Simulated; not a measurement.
# KI: optics and band edges

Aim: levels on a fine mesh, and what follows from them: optical spectra of independent particles, band edges or the Fermi surface. Runs: cell and atoms relaxed (PAW); reference run (PAW); unstrained (PAW); all lengths changed by -0.5 % (PAW); all lengths changed by +0.5 % (PAW); z strained by -0.5 %, x and y held (PAW); z strained by +0.5 %, x and y held (PAW); equal xy, yz and zx engineering shears of -0.5 % (PAW); equal xy, yz and zx engineering shears of +0.5 % (PAW); atom 1 moved by (0.010, 0.010, 0.010) Å (PAW); atom 1 moved by (-0.010, -0.010, -0.010) Å (PAW).

Method: DFT r²SCAN, frozen-core PAW, scalar-relativistic unless said.

**Experimental background.**

From a printed reference work, monograph, for a bulk crystal of KI: band gap 6.32 eV.

How close the calculation comes is told below.

## (1) The starting structure

Symmetry: Fm-3m, No. 225, cubic system. Conventional cell: a = 7.066 Å, b = 7.066 Å, c = 7.066 Å, α = 90.00°, β = 90.00°, γ = 90.00°. Around K (site symmetry m-3m) lie 6 I at 3.53 Å. Around I (site symmetry m-3m) lie 6 K at 3.53 Å.

Coordinates:

```cif
data_structure
_symmetry_space_group_name_H-M 'Fm-3m'
_symmetry_Int_Tables_number 225
_cell_length_a 7.0655
_cell_length_b 7.0655
_cell_length_c 7.0655
_cell_angle_alpha 90.000
_cell_angle_beta 90.000
_cell_angle_gamma 90.000
_cell_volume 352.73
loop_
_atom_site_label
_atom_site_type_symbol
_atom_site_symmetry_multiplicity
_atom_site_Wyckoff_symbol
_atom_site_fract_x
_atom_site_fract_y
_atom_site_fract_z
_atom_site_occupancy
K1 K 4 a 0.00000 0.00000 0.00000 1
I1 I 4 b 0.50000 0.00000 0.00000 1
```

Cartesian axes are those of the input's lattice vectors. The structure goes back to a database entry.

## (2) Cell and atoms relaxed, PAW

File input.yaml:

```yaml
crystal:
  lattice:
    - [0.0, 3.532775, 3.532775]
    - [3.532775, 0.0, 3.532775]
    - [3.532775, 3.532775, 0.0]
  atoms:
    - { symbol: K, position: [0.0, 0.0, 0.0] }
    - { symbol: I, position: [0.5, 0.5, 0.5] }
kpoints:
  mp_grid: { grid: [8, 8, 8] }
scf:
  occupations: { method: fermi_dirac, width: 0.05 }
hamiltonian:
  xc: r2scan
  pseudopotentials: { kind: paw }
relax:
  f_tol: 0.002
  max_steps: 80
  cell: {}
output:
  forces: true
  stress: true
```

Command:

```bash
$ dft run input.yaml --threads 1 --pin off --max-ram 3072MiB --backend cpu --events-out ev --progress --plain --runs-dir out
```

The program printed:

```text
Engine: dft
Pseudopotentials: kind: paw
Pseudopotential: K, paw, valence charge 9, recommended cutoff 500 eV (meta_gga), K.paw
Pseudopotential: I, paw, valence charge 17, recommended cutoff 500 eV (meta_gga), I.paw
Functional definition: r2SCAN
  parameter k0 = 0.174
  parameter k1 = 0.065
  parameter a1 = 4.9479
  exchange = r2scan_x(k0 = k0, k1 = k1, a1 = a1)
  correlation = r2scan_c
Crystal: 2 atoms, lattice volume = 88.182 Å³
Basis set: ecut = 500 eV, 2229 PW (Γ), exchange–correlation on 160×160×160 points (64 copies of the dense FFT grid, shifted against one another)
Bands: 17, of which v1, the nominal top of the filled ones, is band 13 counted from 1 (12 counted from 0)
Symmetry: 48 space group operations
Space group: Fm-3m (ITA 225), of the structure as read, at distance tolerance 4.5e-5 Å
k-points: 29 of 512
Non-local potential: K, projectors of the file, l = 0: 3, l = 1: 2, l = 2: 2
Non-local potential: I, projectors of the file, l = 0: 2, l = 1: 2, l = 2: 2, l = 3: 2
PAW form: soft (Blöchl's): semilocal exchange-correlation on the pseudo side does not see the compensation charge
PAW frozen core: K, regenerated for the run's functional (the file was generated under x = pbe(κ = 0.804, μ = 0.2195149727645171), c = pbe(β = 0.06672455060314922))
PAW frozen core: I, regenerated for the run's functional (the file was generated under x = pbe(κ = 0.804, μ = 0.2195149727645171), c = pbe(β = 0.06672455060314922))
PAW one-centre angular grid: K, 302 points (default); XC on 160 Gauss nodes
PAW one-centre angular grid: I, 590 points (default); XC on 160 Gauss nodes
Initial density: superposition of atomic densities (neutral atoms: chi_scale 0, normalization atom), corrected by the library's trained network
Initial wavefunctions: pseudopotential atomic-orbital guess
Functional: x = r2scan, c = r2scan; τ floored in thin density (d = 2e-4 eV/Å³)
SCF iter   1: F=—  HF=-9073.911903 eV  |F-HF|=—  |Δ(HF+E_count)|=         —  Δρ=2.50e-3  dr2=3.51e-3  dr2_τ=6.51e-4  ethr=1.77e-3  ⟨swp⟩=6.5  Hψ=2947  notcnv=0
preconditioner: auto → none  [insulator: Δε(μ)=4.633 eV  Ē_g=14.557 eV  σ=0.050 eV  W_gap=1.00  n_scr=14 (ndim 8)  ℏωp=14.8 eV  f_vac=0.140  D(μ)=0.00/eV (n_scr^D=0)  ε∞_Penn≈2.0]
SCF iter   2: F=—  HF=-9073.920829 eV  |F-HF|=—  |Δ(HF+E_count)|=   8.93e-3  Δρ=9.84e-4  dr2=3.86e-4  dr2_τ=4.00e-5  ethr=1.35e-5  ⟨swp⟩=2.9  Hψ=1247  notcnv=0
SCF iter   3: F=—  HF=-9073.920983 eV  |F-HF|=—  |Δ(HF+E_count)|=   1.54e-4  Δρ=2.35e-4  dr2=2.00e-5  dr2_τ=3.82e-6  ethr=1.49e-6  ⟨swp⟩=2.1  Hψ=854  notcnv=0
SCF iter   4: F=—  HF=-9073.921007 eV  |F-HF|=—  |Δ(HF+E_count)|=   2.39e-5  Δρ=7.71e-5  dr2=8.57e-6  dr2_τ=3.80e-7  ethr=7.69e-8  ⟨swp⟩=2.0  Hψ=870  notcnv=0
iter 5 did not close the SCF: its close was put off for the readings that it lacked (scf_convergence_deferred on its scf_iter line)
SCF iter   5: F=-9073.921003 eV  HF=-9073.921003 eV  |F-HF|=3.31e-8  |Δ(HF+E_count)|=   3.50e-6  Δρ=9.56e-6  dr2=8.31e-8  dr2_τ=9.50e-9  ethr=3.30e-8  ⟨swp⟩=2.0  Hψ=870  notcnv=0
SCF iter   6: F=-9073.921003 eV  HF=-9073.921003 eV  |F-HF|=2.66e-9  |Δ(HF+E_count)|=   6.34e-8  Δρ=2.44e-6  dr2=4.42e-9  dr2_τ=3.67e-10  ethr=3.20e-10  ⟨swp⟩=3.0  Hψ=2088  notcnv=0
SCF 1 converged in 6 iterations: F = -9073.921003 eV  dr2 = 4.42e-9
relax step   1: F+E_penalty+E_count = -9073.92100343 eV  Δ(F+E_penalty+E_count) = +0.000e0 eV  max|allowed force component| = 4.434e-29 eV/Å  Δτ_max = 0.0000 Å  P = +0.145 GPa  Ω = 88.182 Å³  (6 SCF iters, dr2 threshold 1.00e-7 eV, accepted)
Crystal: 2 atoms, lattice volume = 88.601 Å³
Initial density: handed on by an earlier stage of this run
Initial wavefunctions: those handed on with the density
iter 1 solved again at ethr=4.35e-8 eV; its pass at ethr=3.10e-3 eV (dr2=1.13e-5 eV) is discarded
SCF iter   1: F=—  HF=-9073.920968 eV  |F-HF|=—  |Δ(HF+E_count)|=         —  Δρ=9.67e-5  dr2=2.33e-5  dr2_τ=1.55e-4  ethr=4.35e-8  ⟨swp⟩=3.0  Hψ=3343  notcnv=0
automatic band count: iteration 1 solves 16 bands in place of 17: the levels show a gap, and the empty bands left out lie too high to hold charge; the band table lists the bands solved (type scf.n_extra_bands for more)
eigensolver tolerance schedule calibrated: the retry pair's looser diagonalisation under-reported the residual by θ = 0.51 (0.11/decade); ethr = c·dr2/N_el runs at the constant in force after the calibration composes with the one it found (an armed cap, an earlier calibration), c = 8.9e-2
preconditioner: auto → none  [insulator: Δε(μ)=4.598 eV  Ē_g=14.142 eV  σ=0.050 eV  W_gap=1.00  n_scr=14 (ndim 8)  ℏωp=14.8 eV  f_vac=0.144  D(μ)=0.00/eV (n_scr^D=0)  ε∞_Penn≈2.1]
SCF iter   2: F=—  HF=-9073.921266 eV  |F-HF|=—  |Δ(HF+E_count)|=   2.98e-4  Δρ=4.82e-5  dr2=3.64e-6  dr2_τ=1.32e-7  ethr=4.35e-8  ⟨swp⟩=2.8  Hψ=1031  notcnv=0
SCF iter   3: F=—  HF=-9073.921265 eV  |F-HF|=—  |Δ(HF+E_count)|=   1.09e-6  Δρ=2.00e-5  dr2=4.44e-7  dr2_τ=2.81e-8  ethr=1.24e-8  ⟨swp⟩=2.0  Hψ=672  notcnv=0
SCF iter   4: F=-9073.921265 eV  HF=-9073.921265 eV  |F-HF|=5.26e-9  |Δ(HF+E_count)|=   2.48e-8  Δρ=5.55e-6  dr2=3.23e-8  dr2_τ=5.24e-9  ethr=1.80e-10  ⟨swp⟩=3.6  Hψ=1916  notcnv=0
SCF 2 converged in 4 iterations: F = -9073.921265 eV  dr2 = 3.23e-8
relax step   2: F+E_penalty+E_count = -9073.92126474 eV  Δ(F+E_penalty+E_count) = -2.613e-4 eV  max|allowed force component| = 1.006e-29 eV/Å  Δτ_max = 0.0000 Å  P = +0.083 GPa  Ω = 88.601 Å³  energy of the carried Pulay correction = -3.796e-5 eV  (4 SCF iters, dr2 threshold 5.28e-8 eV, accepted)
Crystal: 2 atoms, lattice volume = 89.173 Å³
iter 1 solved again at ethr=8.38e-8 eV; its pass at ethr=3.10e-3 eV (dr2=2.18e-5 eV) is discarded
SCF iter   1: F=—  HF=-9073.920803 eV  |F-HF|=—  |Δ(HF+E_count)|=         —  Δρ=1.35e-4  dr2=4.48e-5  dr2_τ=2.84e-4  ethr=8.38e-8  ⟨swp⟩=3.0  Hψ=3350  notcnv=0
automatic band count: iteration 1 solves 16 bands in place of 17: the levels show a gap, and the empty bands left out lie too high to hold charge; the band table lists the bands solved (type scf.n_extra_bands for more)
eigensolver tolerance schedule calibrated: the retry pair's looser diagonalisation under-reported the residual by θ = 0.51 (0.11/decade); ethr = c·dr2/N_el runs at the constant in force after the calibration composes with the one it found (an armed cap, an earlier calibration), c = 7.9e-2
preconditioner: auto → none  [insulator: Δε(μ)=4.582 eV  Ē_g=14.129 eV  σ=0.050 eV  W_gap=1.00  n_scr=14 (ndim 8)  ℏωp=14.7 eV  f_vac=0.148  D(μ)=0.00/eV (n_scr^D=0)  ε∞_Penn≈2.1]
SCF iter   2: F=—  HF=-9073.921366 eV  |F-HF|=—  |Δ(HF+E_count)|=   5.63e-4  Δρ=6.72e-5  dr2=7.00e-6  dr2_τ=2.56e-7  ethr=8.38e-8  ⟨swp⟩=2.7  Hψ=1019  notcnv=0
SCF iter   3: F=—  HF=-9073.921365 eV  |F-HF|=—  |Δ(HF+E_count)|=   6.29e-7  Δρ=2.76e-5  dr2=8.49e-7  dr2_τ=5.43e-8  ethr=2.13e-8  ⟨swp⟩=2.1  Hψ=684  notcnv=0
SCF iter   4: F=—  HF=-9073.921365 eV  |F-HF|=—  |Δ(HF+E_count)|=   4.38e-8  Δρ=8.04e-6  dr2=6.64e-8  dr2_τ=1.10e-8  ethr=2.58e-9  ⟨swp⟩=2.0  Hψ=696  notcnv=0
SCF iter   5: F=-9073.921365 eV  HF=-9073.921365 eV  |F-HF|=4.91e-9  |Δ(HF+E_count)|=   3.68e-8  Δρ=3.24e-6  dr2=1.05e-8  dr2_τ=3.11e-10  ethr=5.30e-11  ⟨swp⟩=4.9  Hψ=1644  notcnv=0
SCF 3 converged in 5 iterations: F = -9073.921365 eV  dr2 = 1.05e-8
relax step   3: F+E_penalty+E_count = -9073.92136548 eV  Δ(F+E_penalty+E_count) = -1.007e-4 eV  max|allowed force component| = 2.662e-29 eV/Å  Δτ_max = 0.0000 Å  P = +0.002 GPa  Ω = 89.173 Å³  energy of the carried Pulay correction = -8.943e-5 eV  (5 SCF iters, dr2 threshold 1.74e-8 eV, accepted)
Initial wavefunctions: pseudopotential atomic-orbital guess (no wavefunctions were taken with the density)
iter 1 solved again at ethr=2.80e-7 eV; its pass at ethr=3.10e-3 eV (dr2=7.29e-5 eV) is discarded
SCF iter   1: F=—  HF=-9073.921380 eV  |F-HF|=—  |Δ(HF+E_count)|=         —  Δρ=9.24e-5  dr2=1.61e-7  dr2_τ=6.27e-8  ethr=2.80e-7  ⟨swp⟩=2.9  Hψ=4239  notcnv=0
preconditioner: auto → none  [insulator: Δε(μ)=4.583 eV  Ē_g=14.530 eV  σ=0.050 eV  W_gap=1.00  n_scr=14 (ndim 8)  ℏωp=14.7 eV  f_vac=0.146  D(μ)=0.00/eV (n_scr^D=0)  ε∞_Penn≈2.0]
SCF iter   2: F=—  HF=-9073.921487 eV  |F-HF|=—  |Δ(HF+E_count)|=   1.08e-4  Δρ=4.62e-5  dr2=3.84e-8  dr2_τ=8.19e-7  ethr=6.19e-10  ⟨swp⟩=2.7  Hψ=850  notcnv=0
SCF iter   3: F=—  HF=-9073.921461 eV  |F-HF|=—  |Δ(HF+E_count)|=   2.60e-5  Δρ=5.76e-6  dr2=7.12e-9  dr2_τ=1.17e-8  ethr=1.48e-10  ⟨swp⟩=2.0  Hψ=716  notcnv=0
SCF iter   4: F=—  HF=-9073.921461 eV  |F-HF|=—  |Δ(HF+E_count)|=   3.61e-7  Δρ=6.78e-7  dr2=3.87e-10  dr2_τ=1.04e-10  ethr=2.74e-11  ⟨swp⟩=2.0  Hψ=692  notcnv=0
SCF iter   5: F=-9073.921461 eV  HF=-9073.921461 eV  |F-HF|=2.91e-11  |Δ(HF+E_count)|=   2.24e-9  Δρ=1.25e-7  dr2=1.23e-11  dr2_τ=1.40e-12  ethr=1.00e-12  ⟨swp⟩=5.1  Hψ=2465  notcnv=0
SCF 4 converged in 5 iterations: F = -9073.921461 eV  dr2 = 1.23e-11
relax step   4: F+E_penalty+E_count = -9073.92146090 eV  Δ(F+E_penalty+E_count) = -9.542e-5 eV  max|allowed force component| = 1.200e-29 eV/Å  Δτ_max = 0.0000 Å  P = +0.003 GPa  Ω = 89.173 Å³  stress off target by 2.84e-3 GPa  SCF on the basis re-selected at this cell (its energy is not comparable with the rows above)  (5 SCF iters)
basis re-selected at this cell: Δ(F+E_penalty+E_count) = -9.542e-5 eV, ΔP = +0.001 GPa vs the last step (what re-selecting the basis moved, of the pressure what is left beyond the Pulay correction that the steps carried, after the strain that the cell walked since its last selection, with what the two solves' SCF thresholds leave and, on support functions, any second-order correction that the steps lacked; it is no measure of the basis error at this ecutwfc). This SCF's stress stands 2.84e-3 GPa from its target on what of the cell is left free (relax.cell.stress_tol is 5.00e-2 GPa) and its largest allowed force component is 1.20e-29 eV/Å (relax.f_tol is 2.00e-3 eV/Å): within both
SCF converged after 5 iterations
Free energy (F): -9073.921461 eV
Harris-Foulkes:  -9073.921461 eV  (|F-HF|=2.91e-11)
Internal energy: -9073.921461 eV  (E = F + TS)
E sigma→0 (E₀):  -9073.921461 eV
Fermi energy:    4.200293 eV
--- Per-component energies (eV) ---
  E_band       = -545.901132
  E_kinetic    = 442.624568
  E_local      = -2841.561654  (includes V_loc(G=0)·N_el)
  E_nonlocal   = -77.389867
  E_hartree    = 1345.792375
  E_xc         = -255.013013
  E_vxc        = -326.321599  (∫ρ·V_xc dr)
  E_paw        = -5627.510738  (= ΣΔE_a)
  E_vpaw       = -454.362433  (= ΣTr[D̂ρ^β])
  E_aug_tail   = -0.000036  (compensation charges beyond the density's cutoff)
  E_vtau       = 19.525202  (kinetic-family band-sum trace: ∫τ·v_τ [+ j·A + Jᵃ·Aᵃ] dr)
  E_ewald      = -2060.739965
  E_core_change = -0.123132  (= ΣΔE_core)
  E_smearing   = -0.000000  (= −TS)
  E_closure    = 0.000000  (closes the sum)
  Σ components = -9073.921461   (vs F -9073.921461, Δ=0.00e0)
--- Forces (eV/Å), atoms counted from 1 ---
  atom   1  K     -0.00000000     0.00000000     0.00000000
  atom   2  I      0.00000000    -0.00000000     0.00000000
  max |Σ_I F_I| component: 2.23e-29 eV/Å
--- Stress (GPa, compression-positive) ---
        0.002840      -0.000000      -0.000000
       -0.000000       0.002840      -0.000000
       -0.000000      -0.000000       0.002840
  P = ⅓ Tr σ = 0.0028 GPa (0.028 kbar)
--- Relaxed structure (3 steps of the walk, 3 accepted, 1 SCFs on fresh bases) ---
  F+E_penalty+E_count = -9073.92146090 eV   max|allowed force component| = 1.200e-29 eV/Å   (the final SCF, on the basis selected at the relaxed cell)
  cell:  # Å, volume = 89.1728 Å³
    - [8.025137782595817e-34, 3.5459622494755285, 3.5459622494755285]
    - [3.5459622494755285, 2.292917414803015e-34, 3.5459622494755285]
    - [3.5459622494755285, 3.5459622494755285, 2.7005398605131884e-33]
  atoms:
    - { symbol: K, position: [-1.0647669157131272e-37, 2.129533825992885e-37, 8.51813528870439e-37] }
    - { symbol: I, position: [0.5, 0.5, 0.5] }
```

Run time: 22 s. Hardware: 1 thread of Intel Xeon Platinum 8259CL at 2.50GHz (Skylake/Cascade Lake), shared host; peak memory 0.71 GiB.

Relaxation path:

```tsv
step	energy from step 1 (eV/cell)	largest force component (eV/Å)	pressure (GPa)	volume (Å³)
1	0.0000	0.0000	0.15	88.18
2	-0.0003	0.0000	0.08	88.60
3	-0.0004	0.0000	0.00	89.17
4	-0.0005	0.0000	0.00	89.17
```

Step 1 is the start. Step 4 repeats the geometry before on a plane-wave basis chosen anew for that cell, so the energy can jump there without any move; the table keeps such jumps.

| input's cell | before | after | change |
| --- | --- | --- | --- |
| a (Å) | 4.996 | 5.015 | +0.4 % |
| b (Å) | 4.996 | 5.015 | +0.4 % |
| c (Å) | 4.996 | 5.015 | +0.4 % |
| volume (Å³/atom) | 44.09 | 44.59 | +1.1 % |

(Part 1 of 3 ends here.)
